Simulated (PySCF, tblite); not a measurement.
# C5H6: changes of charge

Aim: compute the changes of charge of C5H6 (`C1=CCC=C1`).

Programs: tblite 0.8.0 and PySCF 2.14.0, with routines of our own; each step states its level. All values are computed. Atoms count from 0.

**The experiment to reproduce.**

For the adiabatic first ionization energy of gaseous cyclopentadiene, mass-selected threshold photoelectron spectroscopy gives $8.57\ \mathrm{eV}$, read from the strong transition that dominates the spectrum at $m/z = 66$; the molecule was a pyrolysis product in an argon-seeded beam [2]. That study finds good agreement with the known adiabatic value and assigns the ionic ground state to removal of an electron from the $1a_2$ $\pi$ orbital [2]. A reference work lists $8.56\ \mathrm{eV}$ [1].

The total electric dipole moment is given in reference works as $0.419\ \mathrm{D}$ [4] and $0.42\ \mathrm{D}$ [3], which are the same value to two figures. By symmetry it lies along the twofold axis.

A compiled structure from microwave spectroscopy, dating from 1965, has $\mathrm{C{=}C}$ double bonds of $1.342\ \text{Å}$, a single bond of $1.469\ \text{Å}$ between them, and bonds of $1.509\ \text{Å}$ to the $\mathrm{CH_2}$ carbon, where the ring angle is $102.8^\circ$ [5]. Zero-point motion tends to make bond lengths derived from rotational spectra longer than equilibrium ones, by a few thousandths of an ångström.

The electron affinity, compiled from work of 1984, is $-1.05\ \mathrm{eV}$ and refers to an unbound anion [1]. It is the least direct value to compare, because an ordinary bound-state calculation with very diffuse functions tends towards the neutral molecule and a free electron.

Sources

[1] a printed reference work, on ionization energies and electron affinities of organic molecules
[2] "Decomposition of Picolyl Radicals at High Temperature: A Mass Selective Threshold Photoelectron Spectroscopy Study" (2019, doi:10.1002/chem.201903937)
[3] a printed reference work, on calculated versus experimental dipole moments of hydrocarbons
[4] a printed reference work, on electric dipole moments of organic molecules
[5] a printed reference work, on microwave structures of aromatic five-membered ring molecules

Compared below:

From “Decomposition of Picolyl Radicals at High Temperature: A Mass Selective Threshold Photoelectron Spectroscopy Study”, 2019, pmc:6972682, for the gas of C5H6: ionisation energy 8.57 eV (adiabatic).

How close the calculation comes is told below.

## Step 1: The system as given

11 atoms, charge 0, multiplicity 1; geometry from: start built from the parent or by distance geometry.

## Step 2: Optimising the geometry with GFN2-xTB

Job settings and geometry (Å):

```
{"job": {"kind": "relax", "xc": "GFN2-xTB", "basis": "xTB"}, "charge": 0, "multiplicity": 1}
C     -1.014200     0.751500    -0.217800
C      0.225900     1.128900    -0.159700
C      1.134400    -0.055000     0.137800
C      0.128600    -1.144700     0.182900
C     -1.098500    -0.688700     0.014300
H     -1.875600     1.419700    -0.410300
H      0.567400     2.140900    -0.269800
H      1.731400     0.081600     1.052600
H      1.778200    -0.108100    -0.783200
H      0.420100    -2.186000     0.397500
H     -1.986700    -1.334800     0.003700
```

Command:

```
OMP_NUM_THREADS=1 python redox_run.py task.json out
```

This one command runs all jobs of the session in turn.

Standard output:

```text
step      E/eV     max force
  0    -372.97082    3.136
  1    -373.05300    2.401
  2    -373.12650    0.628
  3    -373.14794    0.359
  4    -373.16457    0.419
  5    -373.17078    0.259
  6    -373.17487    0.229
  7    -373.17998    0.301
  8    -373.18324    0.190
  9    -373.18442    0.094
 10    -373.18488    0.060
 11    -373.18533    0.071
 12    -373.18565    0.062
 13    -373.18583    0.038
 14    -373.18597    0.031
 15    -373.18615    0.050
 16    -373.18632    0.054
 17    -373.18644    0.040
 18    -373.18655    0.032
 19    -373.18668    0.047
 20    -373.18682    0.049
 21    -373.18693    0.032
 22    -373.18699    0.022
 23    -373.18703    0.023
 24    -373.18709    0.032
 25    -373.18713    0.027
 26    -373.18717    0.018
 27    -373.18719    0.018
 28    -373.18720    0.018
 29    -373.18722    0.017
 30    -373.18723    0.009
```

The steps of the relaxation:

```tsv
step	energy from step 0 (eV)	largest force (eV/Å)
0	0.0000	3.1359
1	-0.0822	2.4013
2	-0.1557	0.6280
3	-0.1771	0.3592
4	-0.1938	0.4186
5	-0.2000	0.2592
6	-0.2040	0.2292
7	-0.2092	0.3007
8	-0.2124	0.1900
9	-0.2136	0.0943
10	-0.2141	0.0601
11	-0.2145	0.0707
12	-0.2148	0.0616
13	-0.2150	0.0383
14	-0.2151	0.0309
15	-0.2153	0.0498
16	-0.2155	0.0541
17	-0.2156	0.0400
18	-0.2157	0.0325
19	-0.2159	0.0474
20	-0.2160	0.0493
21	-0.2161	0.0316
22	-0.2162	0.0221
23	-0.2162	0.0229
24	-0.2163	0.0322
25	-0.2163	0.0267
26	-0.2163	0.0185
27	-0.2164	0.0176
28	-0.2164	0.0180
29	-0.2164	0.0173
30	-0.2164	0.0093
```

Distances of close pairs at the start and the end, largest changes first:

```tsv
bond	before (Å)	after (Å)	change (Å)
C0–C1	1.298	1.339	+0.041
C2–H8	1.125	1.092	-0.033
C0–H5	1.107	1.076	-0.031
C1–C2	1.522	1.493	-0.028
C3–H9	1.102	1.075	-0.028
C4–H10	1.098	1.075	-0.023
C3–C4	1.320	1.339	+0.019
C0–C4	1.461	1.448	-0.013
```

The end geometry stands in the next job.

## Step 3: Harmonic vibrations with GFN2-xTB

Job settings and geometry (Å):

```
{"job": {"kind": "ir", "xc": "GFN2-xTB", "basis": "xTB"}, "charge": 0, "multiplicity": 1}
C     -1.044340     0.740822    -0.208516
C      0.230080     1.148371    -0.159491
C      1.117345    -0.024988     0.097002
C      0.146086    -1.155699     0.184137
C     -1.096409    -0.690505     0.004188
H     -1.912518     1.353146    -0.376423
H      0.603006     2.149203    -0.278853
H      1.689861     0.092048     1.019812
H      1.839377    -0.172196    -0.709140
H      0.445202    -2.171867     0.365413
H     -2.006842    -1.262995     0.009943
```

Standard output:

```text
mode    cm-1     km/mol
  1     328.1     14.66
  2     504.6      0.00
  3     705.7     30.96
  4     766.2      0.01
  5     773.2      0.14
  6     785.6      1.97
  7     871.0      0.03
  8     878.8      0.00
  9     908.6      0.76
 10     982.1     11.23
 11    1021.9      7.95
 12    1052.8      0.00
 13    1067.5      3.08
 14    1098.7      0.01
 15    1120.1      4.16
 16    1223.4      4.14
 17    1266.5      0.95
 18    1343.3      0.00
 19    1394.9     26.51
 20    1554.7     13.30
 21    1641.7      0.08
 22    2952.6     17.89
 23    2977.0     18.18
 24    3120.7      2.40
 25    3125.8     45.11
 26    3137.4     97.17
 27    3142.8     12.72
ZPE 237.732  H(298)-E 251.265  G(298)-E 169.555 kJ/mol  S 274.06 J/(mol K)
```

Which atoms move in the most intense modes:

```tsv
cm⁻¹	km/mol	atoms
328	14.7	H8 25 %, H7 25 %, C3 14 %, C1 14 %
706	31.0	H9 23 %, H6 23 %, C2 12 %, H10 10 %
1395	26.5	H7 44 %, H8 44 %
1555	13.3	C1 26 %, C3 26 %, C0 20 %, C4 20 %
2953	17.9	H7 47 %, H8 44 %
2977	18.2	H8 49 %, H7 46 %
3126	45.1	H10 28 %, H9 25 %, H6 20 %, H5 20 %
3137	97.2	H6 39 %, H9 33 %, H5 11 %
```

## Step 4: Optimising the geometry at PBE0-D3(BJ)/ma-def2-SVP

Settings changed since step 3:

```diff
@@ -1,2 +1,2 @@
-{"job": {"kind": "ir", "xc": "GFN2-xTB", "basis": "xTB"}, "charge": 0, "multiplicity": 1}
+{"job": {"xc": "PBE0", "basis": "ma-def2-SVP", "d3": "d3bj", "grid": 1, "kind": "geom"}, "charge": 0, "multiplicity": 1}
 C     -1.044340     0.740822    -0.208516
```

Standard output:

```text
step   0  E = -193.73688077  max force = 0.013523
step   1  E = -193.73860274  max force = 0.002900
step   2  E = -193.73861659  max force = 0.000043
optimisation converged
```

Wall time 10 s (1 thread of Intel Xeon 6975P-C, shared host).

Along the way:

```tsv
step	energy from step 0 (eV)	largest force component (eV/Å)
0	0.0000	0.6954
1	-0.0469	0.1491
2	-0.0472	0.0022
```

Distances of close pairs at the start and the end, largest changes first:

```tsv
bond	before (Å)	after (Å)	change (Å)
C3–H9	1.075	1.091	+0.016
C4–H10	1.075	1.092	+0.016
C1–H6	1.075	1.091	+0.016
C0–H5	1.076	1.092	+0.016
C0–C4	1.448	1.463	+0.015
C2–H8	1.092	1.106	+0.014
C2–H7	1.092	1.106	+0.014
C3–C4	1.339	1.352	+0.013
```

The next job starts from the end point, and lists it.

```tsv
at the end point	value
point group (found at 0.08 Å tolerance)	C2v
rotational constants (GHz, main isotopes)	8.462, 8.260, 4.291
dipole moment (D)	0.57
```

## Step 5: Harmonic vibrations (C₅H₆): PBE0-D3(BJ)/ma-def2-SVP

Job settings and geometry (Å):

```
{"job": {"xc": "PBE0", "basis": "ma-def2-SVP", "d3": "d3bj", "grid": 2, "kind": "hessian"}, "charge": 0, "multiplicity": 1}
C     -1.051987     0.747693    -0.207103
C      0.234954     1.158640    -0.159271
C      1.114800    -0.024190     0.094107
C      0.153005    -1.166297     0.184042
C     -1.103048    -0.698982     0.006479
H     -1.923889     1.382442    -0.377265
H      0.597940     2.180128    -0.282299
H      1.706400     0.092008     1.021787
H      1.855245    -0.169793    -0.714926
H      0.443358    -2.202278     0.365133
H     -2.018397    -1.294012     0.017968
```

Standard output:

```text
coarse grid: 9152 points
cycle   1  E = -193.6781648903  dE =  6.417e-01  |g| = 3.181e-01  |ddm| = 5.031e+00
cycle   2  E = -193.6715886188  dE =  6.576e-03  |g| = 3.657e-01  |ddm| = 1.613e+00
cycle   3  E = -193.7085095366  dE = -3.692e-02  |g| = 2.597e-02  |ddm| = 9.883e-01
cycle   4  E = -193.7085133740  dE = -3.837e-06  |g| = 2.513e-02  |ddm| = 8.460e-02
cycle   5  E = -193.7086763767  dE = -1.630e-04  |g| = 5.321e-03  |ddm| = 3.810e-02
cycle   6  E = -193.7086838676  dE = -7.491e-06  |g| = 4.488e-04  |ddm| = 1.593e-02
final grid: 88272 points
cycle   7  E = -193.7386216714  dE = -1.762e-05  |g| = 6.239e-03  |ddm| = 1.521e-01
cycle   8  E = -193.7386181536  dE =  3.518e-06  |g| = 7.345e-03  |ddm| = 2.919e-02
cycle   9  E = -193.7386327263  dE = -1.457e-05  |g| = 2.454e-04  |ddm| = 1.864e-02
cycle  10  E = -193.7386327340  dE = -7.706e-09  |g| = 1.686e-04  |ddm| = 6.547e-04
cycle  11  E = -193.7386327414  dE = -7.475e-09  |g| = 3.180e-05  |ddm| = 3.037e-04
cycle  12  E = -193.7386327417  dE = -2.740e-10  |g| = 4.854e-06  |ddm| = 8.850e-05
cycle  13  E = -193.7386327417  dE = -6.310e-12  |g| = 1.809e-06  |ddm| = 9.709e-06
converged SCF energy = -193.7386327417

mode    cm-1
  1     332.7
  2     526.6
  3     677.7
  4     716.4
  5     810.6
  6     812.1
  7     902.0
  8     947.0
  9     960.0
 10     961.4
 11     977.3
 12    1036.7
 13    1097.0
 14    1104.7
 15    1122.0
 16    1261.7
 17    1327.9
 18    1366.2
 19    1413.4
 20    1585.7
 21    1665.3
 22    3047.9
 23    3091.1
 24    3222.9
 25    3232.5
 26    3250.5
 27    3255.8
ZPE 243.470  H(298)-E 256.900  G(298)-E 175.282 kJ/mol  S 273.75 J/(mol K)
```

Run time: 2.2 min. Hardware: 1 thread of Intel Xeon 6975P-C, shared host; peak memory 1.7 GiB.

Zero-point energy 243.47 kJ/mol (xTB gave 237.73).

## Step 6: Single point (C5H6): wB97X-D3(BJ)/ma-def2-TZVP

Geometry: PBE0-D3(BJ)/ma-def2-SVP.

Settings changed since step 5:

```diff
@@ -1,2 +1,2 @@
-{"job": {"xc": "PBE0", "basis": "ma-def2-SVP", "d3": "d3bj", "grid": 2, "kind": "hessian"}, "charge": 0, "multiplicity": 1}
+{"job": {"kind": "sp", "xc": "wB97X", "basis": "ma-def2-TZVP", "d3": "d3bj", "grid": 2}, "charge": 0, "multiplicity": 1}
 C     -1.051987     0.747693    -0.207103
```

Standard output:

```text
coarse grid: 9152 points
cycle   1  E = -194.2664275429  dE =  9.588e-01  |g| = 2.442e-01  |ddm| = 2.554e+00
cycle   2  E = -194.2818284002  dE = -1.540e-02  |g| = 1.316e-01  |ddm| = 4.579e-01
cycle   3  E = -194.2859885854  dE = -4.160e-03  |g| = 3.740e-02  |ddm| = 1.618e-01
cycle   4  E = -194.2864231603  dE = -4.346e-04  |g| = 9.242e-03  |ddm| = 7.982e-02
cycle   5  E = -194.2864467659  dE = -2.361e-05  |g| = 4.147e-03  |ddm| = 1.668e-02
cycle   6  E = -194.2864534034  dE = -6.638e-06  |g| = 8.575e-04  |ddm| = 8.216e-03
final grid: 88272 points
cycle   7  E = -194.2703753996  dE = -3.632e-05  |g| = 2.355e-03  |ddm| = 6.769e-02
cycle   8  E = -194.2703762731  dE = -8.735e-07  |g| = 1.637e-03  |ddm| = 6.514e-03
cycle   9  E = -194.2703768924  dE = -6.193e-07  |g| = 2.767e-04  |ddm| = 1.617e-03
cycle  10  E = -194.2703769171  dE = -2.466e-08  |g| = 1.544e-04  |ddm| = 6.643e-04
cycle  11  E = -194.2703769240  dE = -6.875e-09  |g| = 3.123e-05  |ddm| = 1.797e-04
converged SCF energy = -194.2703769240
```

Wall time 7.7 s (1 thread of Intel Xeon 6975P-C, shared host); peak memory 0.67 GiB.

## Step 7: Single point (C₅H₆+ (doublet)): wB97X-D3(BJ)/ma-def2-TZVP

Geometry: PBE0-D3(BJ)/ma-def2-SVP, that of another charge or spin state.

Settings changed since step 6:

```diff
@@ -1,2 +1,2 @@
-{"job": {"kind": "sp", "xc": "wB97X", "basis": "ma-def2-TZVP", "d3": "d3bj", "grid": 2}, "charge": 0, "multiplicity": 1}
+{"job": {"kind": "sp", "xc": "wB97X", "basis": "ma-def2-TZVP", "d3": "d3bj", "grid": 2}, "charge": 1, "multiplicity": 2}
 C     -1.051987     0.747693    -0.207103
```

Standard output:

```text
final grid: 88272 points
cycle   1  E = -193.9444954812  dE = -2.622e-02  |g| = 1.690e-01  |ddm| = 3.362e-01
cycle   2  E = -193.9524332387  dE = -7.938e-03  |g| = 1.119e-01  |ddm| = 2.132e-01
cycle   3  E = -193.9584888962  dE = -6.056e-03  |g| = 7.759e-03  |ddm| = 8.189e-02
cycle   4  E = -193.9586431674  dE = -1.543e-04  |g| = 4.455e-03  |ddm| = 1.831e-02
cycle   5  E = -193.9587019929  dE = -5.883e-05  |g| = 2.631e-03  |ddm| = 9.631e-03
cycle   6  E = -193.9587183071  dE = -1.631e-05  |g| = 7.811e-04  |ddm| = 5.398e-03
cycle   7  E = -193.9587204426  dE = -2.135e-06  |g| = 2.622e-04  |ddm| = 2.733e-03
cycle   8  E = -193.9587205457  dE = -1.031e-07  |g| = 1.108e-04  |ddm| = 5.540e-04
cycle   9  E = -193.9587205624  dE = -1.668e-08  |g| = 2.582e-05  |ddm| = 2.834e-04
cycle  10  E = -193.9587205638  dE = -1.437e-09  |g| = 6.266e-06  |ddm| = 8.570e-05
converged SCF energy = -193.9587205638
```

Run time: 15 s. Hardware: 1 thread of Intel Xeon 6975P-C, shared host; peak memory 0.8 GiB.

## Step 8: Optimising the geometry with GFN2-xTB

This step treats C5H6+ (doublet), labelled `[CH]1C=CC[CH+]1` (the label fixes atoms and charge, not where charge and spin sit).

Job settings and geometry (Å):

```
{"job": {"kind": "relax", "xc": "GFN2-xTB", "basis": "xTB"}, "charge": 1, "multiplicity": 2}
C     -1.035700     0.741600    -0.212400
C      0.224200     1.167300    -0.182300
C      1.132200    -0.031800     0.097300
C      0.150500    -1.151700     0.163400
C     -1.106300    -0.702800     0.017800
H     -1.934900     1.380700    -0.386000
H      0.598400     2.186000    -0.293300
H      1.717800     0.101000     1.026800
H      1.864300    -0.176600    -0.716200
H      0.434000    -2.205000     0.370400
H     -2.025300    -1.298000     0.011100
```

Standard output:

```text
step      E/eV     max force
  0    -359.35324    4.096
  1    -359.55016    2.011
  2    -359.60997    0.469
  3    -359.62197    0.394
  4    -359.62972    0.216
  5    -359.63220    0.104
  6    -359.63277    0.084
  7    -359.63356    0.078
  8    -359.63400    0.065
  9    -359.63422    0.034
 10    -359.63430    0.026
 11    -359.63435    0.022
 12    -359.63438    0.018
 13    -359.63440    0.009
```

Hardware: 1 thread of Intel Xeon 6975P-C, shared host.

The steps of the relaxation:

```tsv
step	energy from step 0 (eV)	largest force (eV/Å)
0	0.0000	4.0956
1	-0.1969	2.0114
2	-0.2567	0.4692
3	-0.2687	0.3939
4	-0.2765	0.2164
5	-0.2790	0.1041
6	-0.2795	0.0836
7	-0.2803	0.0781
8	-0.2808	0.0646
9	-0.2810	0.0337
10	-0.2811	0.0265
11	-0.2811	0.0220
12	-0.2811	0.0185
13	-0.2812	0.0087
```

Close pairs (by a distance rule), those that changed most:

```tsv
bond	before (Å)	after (Å)	change (Å)
C0–C1	1.330	1.393	+0.063
C0–C4	1.464	1.402	-0.062
C1–C2	1.530	1.479	-0.051
C3–C4	1.342	1.393	+0.051
C0–H5	1.117	1.077	-0.040
C3–H9	1.110	1.078	-0.032
C4–H10	1.095	1.077	-0.018
C1–H6	1.091	1.078	-0.013
```

The next job starts from the end point, and lists it.

## Step 9: Harmonic vibrations with GFN2-xTB

Job settings and geometry (Å):

```
{"job": {"kind": "ir", "xc": "GFN2-xTB", "basis": "xTB"}, "charge": 1, "multiplicity": 2}
C     -1.080113     0.718098    -0.212637
C      0.247385     1.137858    -0.164707
C      1.126371    -0.023438     0.091214
C      0.166646    -1.145118     0.180964
C     -1.129132    -0.667892    -0.003822
H     -1.931696     1.354567    -0.382349
H      0.598224     2.149346    -0.291588
H      1.725297     0.094398     1.003514
H      1.875171    -0.170239    -0.697712
H      0.445290    -2.170756     0.362553
H     -2.024211    -1.266123     0.011296
```

Standard output:

```text
mode    cm-1     km/mol
  1     225.3      4.25
  2     357.7      0.00
  3     607.2    102.45
  4     738.9      0.00
  5     760.6      3.68
  6     766.6      0.22
  7     815.9      2.45
  8     878.9      8.74
  9     890.5      0.00
 10     953.0     22.75
 11     987.2     50.22
 12     997.8      0.00
 13    1045.1      1.32
 14    1073.9      0.31
 15    1123.1      5.44
 16    1177.7      5.54
 17    1241.2      4.83
 18    1290.7    215.86
 19    1359.8    139.77
 20    1381.8      3.21
 21    1409.7     24.49
 22    2898.3     37.76
 23    2945.3     37.33
 24    3107.9     28.82
 25    3110.7     12.47
 26    3129.2     25.17
 27    3139.8     23.56
ZPE 229.765  H(298)-E 244.317  G(298)-E 159.014 kJ/mol  S 286.11 J/(mol K)
```

Which atoms move in the most intense modes:

```tsv
cm⁻¹	km/mol	atoms
607	102.5	H6 24 %, H9 24 %, H7 15 %, H8 15 %
987	50.2	H6 28 %, H9 27 %, C2 19 %
1291	215.9	H8 41 %, H7 41 %
1360	139.8	C4 26 %, C0 25 %, C3 14 %, C1 13 %
2898	37.8	H7 47 %, H8 45 %
2945	37.3	H8 49 %, H7 46 %
3108	28.8	H9 62 %, H6 25 %
3129	25.2	H10 47 %, H5 40 %
```

## Step 10: Optimising the geometry at PBE0-D3(BJ)/ma-def2-SVP

This step treats C5H6+ (doublet), labelled `[CH]1C=CC[CH+]1` (the label fixes atoms and charge, not where charge and spin sit).

Settings changed since step 9:

```diff
@@ -1,2 +1,2 @@
-{"job": {"kind": "ir", "xc": "GFN2-xTB", "basis": "xTB"}, "charge": 1, "multiplicity": 2}
+{"job": {"xc": "PBE0", "basis": "ma-def2-SVP", "d3": "d3bj", "grid": 1, "kind": "geom"}, "charge": 1, "multiplicity": 2}
 C     -1.080113     0.718098    -0.212637
```

Standard output:

```text
step   0  E = -193.43297175  max force = 0.010925
step   1  E = -193.43395235  max force = 0.002190
step   2  E = -193.43396424  max force = 0.000053
optimisation converged
```

Run time: 13 s. Hardware: 1 thread of Intel Xeon 6975P-C, shared host.

Relaxation path:

```tsv
step	energy from step 0 (eV)	largest force component (eV/Å)
0	0.0000	0.5618
1	-0.0267	0.1126
2	-0.0270	0.0027
```

Close pairs (by a distance rule), those that changed most:

```tsv
bond	before (Å)	after (Å)	change (Å)
C0–H5	1.077	1.092	+0.016
C4–H10	1.077	1.092	+0.016
C1–H6	1.078	1.094	+0.016
C3–H9	1.078	1.094	+0.016
C2–H8	1.098	1.108	+0.011
C2–H7	1.098	1.108	+0.011
C3–C4	1.393	1.401	+0.008
C0–C1	1.393	1.401	+0.008
```

The end geometry stands in the next job.

```tsv
at the end point	value
point group (found at 0.08 Å tolerance)	C2v
rotational constants (GHz, main isotopes)	8.563, 8.089, 4.268
⟨S²⟩	0.769
```

## Step 11: Harmonic vibrations (C₅H₆+ (doublet), [CH]1C=CC[CH+]1): PBE0-D3(BJ)/ma-def2-SVP

Job settings and geometry (Å):

```
{"job": {"xc": "PBE0", "basis": "ma-def2-SVP", "d3": "d3bj", "grid": 2, "kind": "hessian"}, "charge": 1, "multiplicity": 2}
C     -1.085351     0.719341    -0.210382
C      0.250020     1.141123    -0.161772
C      1.135306    -0.022928     0.090655
C      0.171657    -1.148092     0.179899
C     -1.132994    -0.670479    -0.003115
H     -1.947566     1.367735    -0.381999
H      0.595661     2.170911    -0.289612
H      1.739102     0.094194     1.012720
H      1.886823    -0.168270    -0.710886
H      0.446220    -2.191013     0.362097
H     -2.038457    -1.281307     0.013312
```

Standard output:

```text
coarse grid: 9152 points
cycle   1  E = -193.3911031277  dE =  8.897e-01  |g| = 1.346e-01  |ddm| = 3.487e+00
cycle   2  E = -193.3949989085  dE = -3.896e-03  |g| = 1.367e-01  |ddm| = 1.010e+00
cycle   3  E = -193.4040711308  dE = -9.072e-03  |g| = 3.061e-02  |ddm| = 1.879e-01
cycle   4  E = -193.4045816249  dE = -5.105e-04  |g| = 1.913e-02  |ddm| = 7.133e-02
cycle   5  E = -193.4048198155  dE = -2.382e-04  |g| = 3.499e-03  |ddm| = 3.309e-02
cycle   6  E = -193.4048535946  dE = -3.378e-05  |g| = 1.407e-03  |ddm| = 1.662e-02
cycle   7  E = -193.4048573242  dE = -3.730e-06  |g| = 5.359e-04  |ddm| = 7.377e-03
final grid: 88272 points
cycle   8  E = -193.4339683673  dE = -1.981e-05  |g| = 3.261e-03  |ddm| = 1.019e-01
cycle   9  E = -193.4339684193  dE = -5.201e-08  |g| = 3.354e-03  |ddm| = 1.178e-02
cycle  10  E = -193.4339744861  dE = -6.067e-06  |g| = 1.638e-04  |ddm| = 7.511e-03
cycle  11  E = -193.4339744947  dE = -8.603e-09  |g| = 1.180e-04  |ddm| = 4.559e-04
cycle  12  E = -193.4339745024  dE = -7.753e-09  |g| = 2.173e-05  |ddm| = 2.002e-04
cycle  13  E = -193.4339745031  dE = -6.369e-10  |g| = 1.038e-05  |ddm| = 8.892e-05
cycle  14  E = -193.4339745032  dE = -1.141e-10  |g| = 5.534e-06  |ddm| = 2.975e-05
cycle  15  E = -193.4339745032  dE = -3.956e-11  |g| = 1.324e-06  |ddm| = 2.064e-05
converged SCF energy = -193.4339745032

mode    cm-1
  1     268.4
  2     425.1
  3     621.1
  4     796.0
  5     800.9
  6     812.2
  7     876.5
  8     938.8
  9     976.2
 10     979.3
 11     997.0
 12    1076.6
 13    1107.7
 14    1127.8
 15    1128.5
 16    1288.8
 17    1329.3
 18    1364.9
 19    1472.1
 20    1472.3
 21    1519.0
 22    3044.7
 23    3080.9
 24    3240.1
 25    3245.4
 26    3254.4
 27    3263.5
ZPE 242.289  H(298)-E 256.125  G(298)-E 171.984 kJ/mol  S 282.21 J/(mol K)
```

It took 4.5 min on 1 thread of Intel Xeon 6975P-C, shared host; peak memory 1.9 GiB.

Zero-point energy 242.29 kJ/mol (xTB gave 229.76).

(Continued in part 2 of 2.)
